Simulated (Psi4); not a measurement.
# BF3 (boron trifluoride) at HF/6-311G(d,p) (sweep point 6)

What is the vertical singlet–triplet gap of BF3 (boron trifluoride) at HF/6-311G** (sweep point 6)? 

The calculation is run with Psi4 1.11.

**Experimental background.**

Boron trifluoride is a planar molecule of $D_{3h}$ symmetry. A compiled B–F distance, obtained from electron diffraction and infrared data, is $1.313$ Å [8].

Compiled vibrational fundamentals for the isotopologue $^{10}$BF$_3$ are $888\ \mathrm{cm^{-1}}$ for $\nu_1$ ($A_1'$), $718\ \mathrm{cm^{-1}}$ for $\nu_2$ ($A_2''$), $1505\ \mathrm{cm^{-1}}$ for $\nu_3$ ($E'$) and $482\ \mathrm{cm^{-1}}$ for $\nu_4$ ($E'$) [6]. In absolute terms the boron mass matters most for $\nu_3$, which lies some $50\ \mathrm{cm^{-1}}$ lower in the more abundant $^{11}$BF$_3$, whereas $\nu_1$ leaves the boron atom at rest and is almost unaffected. Compared with a static calculation, vibrational averaging lengthens the bond by a few thousandths of an ångström, and anharmonicity places the fundamentals about 1–2 % below the harmonic wavenumbers.

The compiled enthalpy of formation of the gas from the elements is $-271.082\ \mathrm{kcal\,mol^{-1}}$ at 0 K [1] and $-1135.95 \pm 0.8\ \mathrm{kJ\,mol^{-1}}$ at 298.15 K [2]. The standard molar entropy of the gas at 298.15 K is given as $254.12\ \mathrm{J\,mol^{-1}\,K^{-1}}$ [5].

Compiled ionisation energies from ultraviolet photoelectron spectroscopy cover four bands. The first, assigned to $1a_2'$, has an adiabatic energy of $15.57 \pm 0.02$ eV and a vertical energy of $15.95 \pm 0.02$ eV [4]. In the same order, the values are $16.30 \pm 0.01$ and $16.67 \pm 0.01$ eV for $1e''$, $16.92 \pm 0.01$ and $17.14 \pm 0.01$ eV for $3e'$, and $18.98 \pm 0.01$ and $19.13 \pm 0.02$ eV for $1a_2''$ [4]. The assignment of the first three bands is disputed: another study gives them to $3e'$, $1a_2'$ and $1e''$, in that order [4]. The gap between adiabatic and vertical energies narrows from $0.38$ eV in the first band to $0.15$ eV in the last.

Vacuum-ultraviolet absorption was measured with synchrotron radiation on gas enriched in $^{10}$B, at pressures up to 101 kPa; the uncertainty of $\pm 0.25$ nm on each peak reflects the spectrometer resolution [3]. The absorption in this range is very weak. Peaks occur at $137.88$, $139.41$ and $140.76$ nm in one band, and at $154.56$, $157.37$ and $159.95$ nm in a second [3]. A third band has peaks at $193.97$, $195.59$, $197.04$, $198.62$, $200.16$, $201.70$ and $203.37$ nm, tentatively read as a vibrational series of a transition that changes the molecular symmetry [3]. Neighbouring peaks in this band are about $0.05$ eV apart; if the reading is right, they mark vibronic levels, and no single one gives the vertical excitation energy. At shorter wavelengths, earlier work quoted in the same paper found its longest-wavelength distinctive feature at 95 nm, with a peak cross section of 45 Mb [3].

The compiled average dipole polarizability of the ground state is $3.31 \times 10^{-24}\ \mathrm{cm^3}$ [7]. This is well above the usual electronic polarizability, about $2.4 \times 10^{-24}\ \mathrm{cm^3}$, and is unsuited to comparison with a purely electronic result.

Compiled nuclear magnetic resonance data give a $^{19}$F shift of $-131$ ppm relative to CFCl$_3$, a $^{11}$B shift of $10$ ppm relative to Et$_2$O·BF$_3$, and a one-bond $^{11}$B–$^{19}$F coupling of $15$ Hz [9].

Sources

[1] a printed reference work, on thermochemical data of barium, beryllium, bismuth, boron compounds
[2] a printed reference work, on standard thermochemical values of elements and compounds
[3] "High-resolution, vacuum-ultraviolet absorption spectrum of boron trifluoride" (2014, arXiv:1410.4737)
[4] a printed reference work, on ultraviolet photoelectron ionization energies of small molecules
[5] a printed reference work, on thermodynamic functions of common elements and compounds
[6] a printed reference work, on vibrational frequencies of planar XY3 molecules and ions
[7] a printed reference work, on average electric dipole polarizabilities of molecules
[8] a printed reference work, on gas-phase structures of small inorganic molecules
[9] a printed reference work, on NMR chemical shifts and coupling constants of heteronuclei

This is context; the session makes no direct comparison.

### 1 The molecule

BF3 has 4 atoms, charge 0, and is taken as a singlet. As SMILES, `FB(F)F`. The shape is that of a PBE0-D4/def2-TZVP optimisation.

Bond lengths: F1–B2 1.311 Å, B2–F3 1.311 Å, B2–F4 1.311 Å. Angles: F1–B2–F3 120.0°, F1–B2–F4 120.0°, F3–B2–F4 120.0°.

### 2 A single-point energy at HF/6-311G(d,p) (sweep point 6)

job.inp reads:

```
memory 1.6 GB

molecule molecule1 {
  0 1
  F      0.543870     0.210740     1.174280
  B      0.000020     0.000000     0.000010
  F     -0.265170    -1.223510    -0.389620
  F     -0.278730     1.012770    -0.784660
  symmetry c1
}

set basis 6-311G**
set puream true
set scf_type pk

e = energy('hf')
print_variables()
```

Command:

```console
$ psi4 -n 1 job.inp job.out
```

job.out:

```text
[...]
  Running in c1 symmetry.
[...]
  Nuclear repulsion =  111.109146270774374
[...]
  Multiplicity = 1
[...]
  Nalpha       = 16
  Nbeta        = 16
[...]
    Number of basis functions: 72
[...]
   @RHF iter   1:  -323.20719741506292   -9.14371e-01   6.57387e-03 ADIIS/DIIS
[...]
   @RHF iter   7:  -323.27829922766171   -2.96174e-08   3.51754e-07 DIIS
[...]
    Orbital Energies [Eh]
    ---------------------
    Doubly Occupied:
       1A    -26.335986     2A    -26.335980     3A    -26.335956
       4A     -7.792029     5A     -1.685966     6A     -1.642860
       7A     -1.642851     8A     -0.857954     9A     -0.813077
      10A     -0.813072    11A     -0.761703    12A     -0.698210
      13A     -0.698207    14A     -0.684411    15A     -0.684405
      16A     -0.658258
[...]
  @RHF Final Energy:  -323.27829922766171
   => Energetics <=
    Nuclear Repulsion Energy =            111.1091462707743744
    One-Electron Energy =                -671.8930517112328289
    Two-Electron Energy =                 237.5056062127968062
    Total Energy =                       -323.2782992276617051
[...]
 Multipole Moments:
 ------------------------------------------------------------------------------------
     Multipole            Electronic (a.u.)      Nuclear  (a.u.)        Total (a.u.)
 ------------------------------------------------------------------------------------
 L = 1.  Multiply by 2.5417464519 to convert [e a0] to [Debye]
 Dipole X            :          0.0000862           -0.0000102            0.0000759
 Dipole Y            :          0.0000025            0.0000000            0.0000025
 Dipole Z            :          0.0000412           -0.0000034            0.0000378
 Magnitude           :                                                    0.0000849
[...]
```

Wall time 3.3 s (1 thread of Intel Xeon at 2.70GHz, shared host); peak memory 0.24 GiB.

### 3 The triplet at the same level

input.in reads:

```
memory 1600 mb

molecule m {
  0 3
  F      0.543870     0.210740     1.174280
  B      0.000020     0.000000     0.000010
  F     -0.265170    -1.223510    -0.389620
  F     -0.278730     1.012770    -0.784660
  symmetry c1
}

set basis 6-311G**
set reference uhf
set puream true
set scf_type pk
set maxiter 100

energy('hf')
```

Command:

```console
$ psi4 -n 1 input.in input.out
```

input.out:

```text
[...]
  Running in c1 symmetry.
[...]
  Nuclear repulsion =  111.109146270774374
[...]
  Multiplicity = 3
[...]
  Nalpha       = 17
  Nbeta        = 15
[...]
    Number of basis functions: 72
[...]
   @UHF iter   1:  -322.78390489124251   -4.91078e-01   3.58352e-03 DIIS/ADIIS
[...]
   @UHF iter  12:  -322.82272689978822    3.15495e-08   2.00214e-07 DIIS
[...]
   @S^2 Observed:                2.043599657E+00
[...]
    Orbital Energies [Eh]
    ---------------------
    Alpha Occupied:
       1A    -26.411272     2A    -26.411248     3A    -26.411236
       4A     -7.688338     5A     -1.749670     6A     -1.712117
       7A     -1.712096     8A     -0.908111     9A     -0.871794
      10A     -0.871793    11A     -0.834581    12A     -0.779868
      13A     -0.779863    14A     -0.774253    15A     -0.774236
      16A     -0.768510    17A     -0.178385
    Alpha Virtual:
      18A      0.161604    19A      0.299241    20A      0.299247
      21A      0.355173    22A      0.601700    23A      0.693286
      24A      0.693313    25A      1.031089    26A      1.040096
[...]
  @UHF Final Energy:  -322.82272689978822
   => Energetics <=
    Nuclear Repulsion Energy =            111.1091462707743744
    One-Electron Energy =                -670.6865312833796224
    Two-Electron Energy =                 236.7546581128169407
    Total Energy =                       -322.8227268997882220
  UHF NO Occupations:
  HONO-2 :   15  A 1.9908152
  HONO-1 :   16  A 1.0000000
[...]
 Multipole Moments:
 ------------------------------------------------------------------------------------
     Multipole            Electronic (a.u.)      Nuclear  (a.u.)        Total (a.u.)
 ------------------------------------------------------------------------------------
 L = 1.  Multiply by 2.5417464519 to convert [e a0] to [Debye]
 Dipole X            :         -0.0003564           -0.0000102           -0.0003666
 Dipole Y            :          0.0000402            0.0000000            0.0000402
 Dipole Z            :          0.0003095           -0.0000034            0.0003061
 Magnitude           :                                                    0.0004793
[...]
```

It took 3.6 s on 1 thread of Intel Xeon at 2.70GHz, shared host; peak memory 0.24 GiB.

### 4 What came out

Level: HF/6-311G** (sweep point 6).

| quantity | value |
| --- | --- |
| singlet: total energy | -323.27830 Eh |
| singlet: dipole moment | 0.00 D |
| singlet: HOMO energy | -17.91 eV |
| singlet: LUMO energy | 4.83 eV |
| singlet: HOMO–LUMO gap | 22.74 eV |
| triplet: total energy | -322.82273 Eh |
| triplet: dipole moment | 0.00 D |
| triplet: HOMO energy (highest over α and β) | -4.85 eV |
| triplet: ⟨S²⟩ | 2.044 |
| vertical energy of the triplet above the singlet | 12.397 eV |

In words: At this shape the triplet lies 12.40 eV (286 kcal/mol) above the singlet.
